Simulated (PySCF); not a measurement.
**B3LYP/aug-cc-pVTZ run of Li2 (lithium dimer)**

What is the vertical ionisation energy of Li2 (lithium dimer) at B3LYP/aug-cc-pVTZ? Input form: a Python script.

Program for the calculation: PySCF 2.14.0.

3 further runs of the same task are left out: 3 set aside as unsound or not needed.

**Experimental background.**

Li₂ (dilithium), free molecule: measured properties

In its X ¹Σg⁺ ground state, gas-phase Li₂ is held together by a single long, weak σ bond formed mainly from the two 2s electrons, and the values that follow, all from reference works, describe that bond and the response of its electrons.

The equilibrium bond length is given as 2.673 Å [10], 2.672 Å [7] and 2.67 Å [9], from spectroscopy. The rotational constant Bₑ is 0.6726 cm⁻¹ [10] or 0.672 cm⁻¹ [9], and a further work gives B as 0.67 cm⁻¹ [11]. Taken with the bond length, these constants correspond to ⁷Li₂; for ⁶Li₂ the same bond length would give a Bₑ about 17% larger.

The harmonic stretching wavenumber is 351.4 cm⁻¹ [9] or, rounded, 351 cm⁻¹ [8]. The 351.3 cm⁻¹ given for the Li–Li stretch [7] is also the harmonic constant, not the observed fundamental, and matches these. The harmonic constant is the one to set beside a calculated harmonic frequency, with the mass of ⁷Li used for both atoms.

The weakness of the bond shows in its dissociation energy. Spectroscopic data give D₀, counted from the ground vibrational level, as 8342 cm⁻¹ [5], or about 100 kJ/mol. Another compiled value is 101.0 ± 1.2 kJ/mol [6], and a third, 105 kJ/mol [4], is somewhat above the usual D₀. For comparison with calculation, D₀ is the best defined of the three, but it already includes the zero-point energy: the depth of the potential well, Dₑ, is larger by about 2 kJ/mol.

Removing one electron from the dimer takes 5.1127 ± 0.0003 eV [2], in agreement with a compiled 5.11 eV [1]. A lower figure of 4.96 eV [3] is an old value, about 0.15 eV below the other two, and is not a sound reference.

The diffuse bonding electrons also make the molecule highly polarizable. The average static dipole polarizability is 34 × 10⁻²⁴ cm³ [12], an older value, to be compared with one third of the trace of the calculated tensor.

Sources

[1] a printed reference work, on ionic radii, ionisation potentials and electron affinities
[2] a printed reference work, on gas-phase ionization energies and ion heats of formation
[3] a printed reference work, on Hartree-Fock wave functions of diatomic molecules
[4] a printed reference work, on bond dissociation and ionization energies of small molecules
[5] a printed reference work, on spectroscopic constants of ground-state diatomic molecules
[6] a printed reference work, on dissociation energies of small intermetallic molecules
[7] a printed reference work, on molecular spectroscopy data for small molecules
[8] a printed reference work, on vibrational spectra of diatomic molecules
[9] a printed reference work, on molecular orbitals and spectroscopic parameters of dimers
[10] a printed reference work, on spectroscopic constants of diatomic molecules
[11] a printed reference work, on rotational energy levels and spectroscopy of linear molecules
[12] a printed reference work, on average electric dipole polarizabilities of molecules

This is context; the session makes no direct comparison.

## Step 1: The structure to begin with

Li2 has 2 atoms, charge 0, and is taken as a singlet. As SMILES, `[Li][Li]`. Geometry: the measured bond length.

Bond lengths: Li1–Li2 2.673 Å.

## Step 2: A single-point energy at B3LYP/aug-cc-pVTZ

The input, calc.py:

```python
from pyscf import gto, dft

mol = gto.Mole()
mol.atom = '''
Li     0.000000     0.000000     0.000000
Li     0.000000     0.000000     5.051049
'''
mol.max_memory = 1860
mol.unit = 'bohr'
mol.verbose = 4
mol.charge = 0
mol.spin = 0
mol.basis = 'aug-cc-pvtz'
mol.build()

myscf = dft.RKS(mol)
myscf.xc = 'b3lyp'
myscf.grids.level = 5
myscf.conv_tol = 1e-10
myscf.kernel()
if not myscf.converged:
    myscf = myscf.newton().run(myscf.mo_coeff, myscf.mo_occ)

e_final = myscf.e_tot
print(f'total energy: {e_final:.8f} hartree')
```

The run is started by

```bash
OMP_NUM_THREADS=1 python calc.py
```

The log of the run:

```text
PySCF version 2.14.0

[INPUT] num. atoms = 2
[INPUT] num. electrons = 6
[INPUT] charge = 0
[INPUT] spin (= nelec alpha-beta = 2S) = 0
[INPUT] symmetry False subgroup None
[INPUT] Mole.unit = bohr
[INPUT] Symbol           X                Y                Z      unit          X                Y                Z       unit  Magmom
[INPUT]  1 Li     0.000000000000   0.000000000000   0.000000000000 AA    0.000000000000   0.000000000000   0.000000000000 Bohr   0.0
[INPUT]  2 Li     0.000000000000   0.000000000000   2.672900022040 AA    0.000000000000   0.000000000000   5.051049000000 Bohr   0.0

nuclear repulsion = 1.78180809570448
number of shells = 26
number of NR pGTOs = 118
number of NR cGTOs = 92
basis = aug-cc-pvtz
ecp = {}

******** <class 'pyscf.dft.rks.RKS'> ********
method = RKS
initial guess = minao
damping factor = 0
level_shift factor = 0
DIIS = <class 'pyscf.scf.diis.CDIIS'>
diis_start_cycle = 1
diis_space = 8
diis_damp = 0
SCF conv_tol = 1e-10
SCF conv_tol_grad = None
SCF max_cycles = 50
direct_scf = True
direct_scf_tol = 1e-13
XC library pyscf.dft.libxc version 7.0.0
    S. Lehtola, C. Steigemann, M. J.T. Oliveira, and M. A.L. Marques.,  SoftwareX 7, 1–5 (2018)
XC functionals = b3lyp
    P. J. Stephens, F. J. Devlin, C. F. Chabalowski, and M. J. Frisch.,  J. Phys. Chem. 98, 11623 (1994)
radial grids:
    Treutler-Ahlrichs [JCP 102, 346 (1995); DOI:10.1063/1.469408] (M4) radial grids

becke partition: Becke, JCP 88, 2547 (1988); DOI:10.1063/1.454033
pruning grids: <function nwchem_prune>
grids dens level: 5
symmetrized grids: False
atomic radii adjust function: <function treutler_atomic_radii_adjust>
small_rho_cutoff = 0
Set gradient conv threshold to 1e-05
Initial guess from minao.
tot grids = 83152
init E= -14.9879273477405
  HOMO = -0.15823085264056  LUMO = -0.072591300554488  gap/eV = 2.33037
cycle= 1 E= -15.0144177175195  delta_E= -0.0265  |g|= 0.0583  |ddm|= 1.41
  HOMO = -0.119421945875702  LUMO = -0.0455745400401937  gap/eV = 2.00949
cycle= 2 E= -15.0167762081231  delta_E= -0.00236  |g|= 0.0238  |ddm|= 0.294
  HOMO = -0.134870080517748  LUMO = -0.0532351135561711  gap/eV = 2.22140
cycle= 3 E= -15.0173929332587  delta_E= -0.000617  |g|= 0.00124  |ddm|= 0.0882
  HOMO = -0.134375102242353  LUMO = -0.0528829575034084  gap/eV = 2.21751
cycle= 4 E= -15.0173937117552  delta_E= -7.78e-07  |g|= 0.000194  |ddm|= 0.00422
  HOMO = -0.134264344550456  LUMO = -0.052808981297892  gap/eV = 2.21651
cycle= 5 E= -15.0173937448433  delta_E= -3.31e-08  |g|= 8.94e-06  |ddm|= 0.000957
  HOMO = -0.134268113626035  LUMO = -0.0528115954654633  gap/eV = 2.21654
cycle= 6 E= -15.017393745055  delta_E= -2.12e-10  |g|= 1.41e-06  |ddm|= 4.99e-05
  HOMO = -0.134267946860119  LUMO = -0.052811142702156  gap/eV = 2.21655
cycle= 7 E= -15.0173937450606  delta_E= -5.66e-12  |g|= 1.87e-07  |ddm|= 7.86e-06
  HOMO = -0.134267839299037  LUMO = -0.0528110642147546  gap/eV = 2.21655
Extra cycle  E= -15.0173937450607  delta_E= -8.17e-14  |g|= 4.89e-08  |ddm|= 5.99e-07
converged SCF energy = -15.0173937450607
total energy: -15.01739375 hartree
```

It took 4.5 s on 1 thread of Arm Neoverse V1, shared host; peak memory 0.42 GiB.

## Step 3: The doublet cation at the same level

The input, run.py:

```python
from pyscf import gto, dft

mol = gto.M(
    atom='Li 0.000000 0.000000 0.000000; Li 0.000000 0.000000 2.672900',
    max_memory=1860,
    verbose=3,
    basis='aug-cc-pvtz',
    spin=1,
    charge=1,
)

ks = dft.UKS(mol)
ks.xc = 'b3lyp'
ks.grids.level = 5
ks.conv_tol = 1e-10
ks.kernel()
if not ks.converged:
    ks = ks.newton().run(ks.mo_coeff, ks.mo_occ)

energy = ks.e_tot
print('Final energy', energy)
```

The run is started by

```bash
OMP_NUM_THREADS=1 python run.py
```

The log of the run:

```text
WARN: HOMO -0.158230853165866 >= LUMO -0.158230853165864

converged SCF energy = -14.8219578498486  <S^2> = 0.75001068  2S+1 = 2.0000107
Final energy -14.821957849848648
```

It took 7.5 s on 1 thread of Arm Neoverse V1, shared host; peak memory 0.43 GiB.

## Step 4: Summary of results

At B3LYP/aug-cc-pVTZ:

| quantity | value |
| --- | --- |
| singlet Li2: total energy | -15.01739 Eh |
| singlet Li2: dipole moment | 0.00 D |
| singlet Li2: HOMO energy | -3.65 eV |
| singlet Li2: LUMO energy | -1.44 eV |
| singlet Li2: HOMO–LUMO gap | 2.22 eV |
| doublet cation: total energy | -14.82196 Eh |
| doublet cation: HOMO energy (highest over α and β) | -9.52 eV |
| doublet cation: LUMO energy (lowest over α and β) | -6.69 eV |
| doublet cation: ⟨S²⟩ | 0.750 |
| vertical ionisation energy (to the doublet cation) | 5.318 eV |

Removing an electron at fixed nuclei costs 5.32 eV (123 kcal/mol). The negative HOMO energy of the first species, 3.65 eV, lies 1.66 eV below that difference.
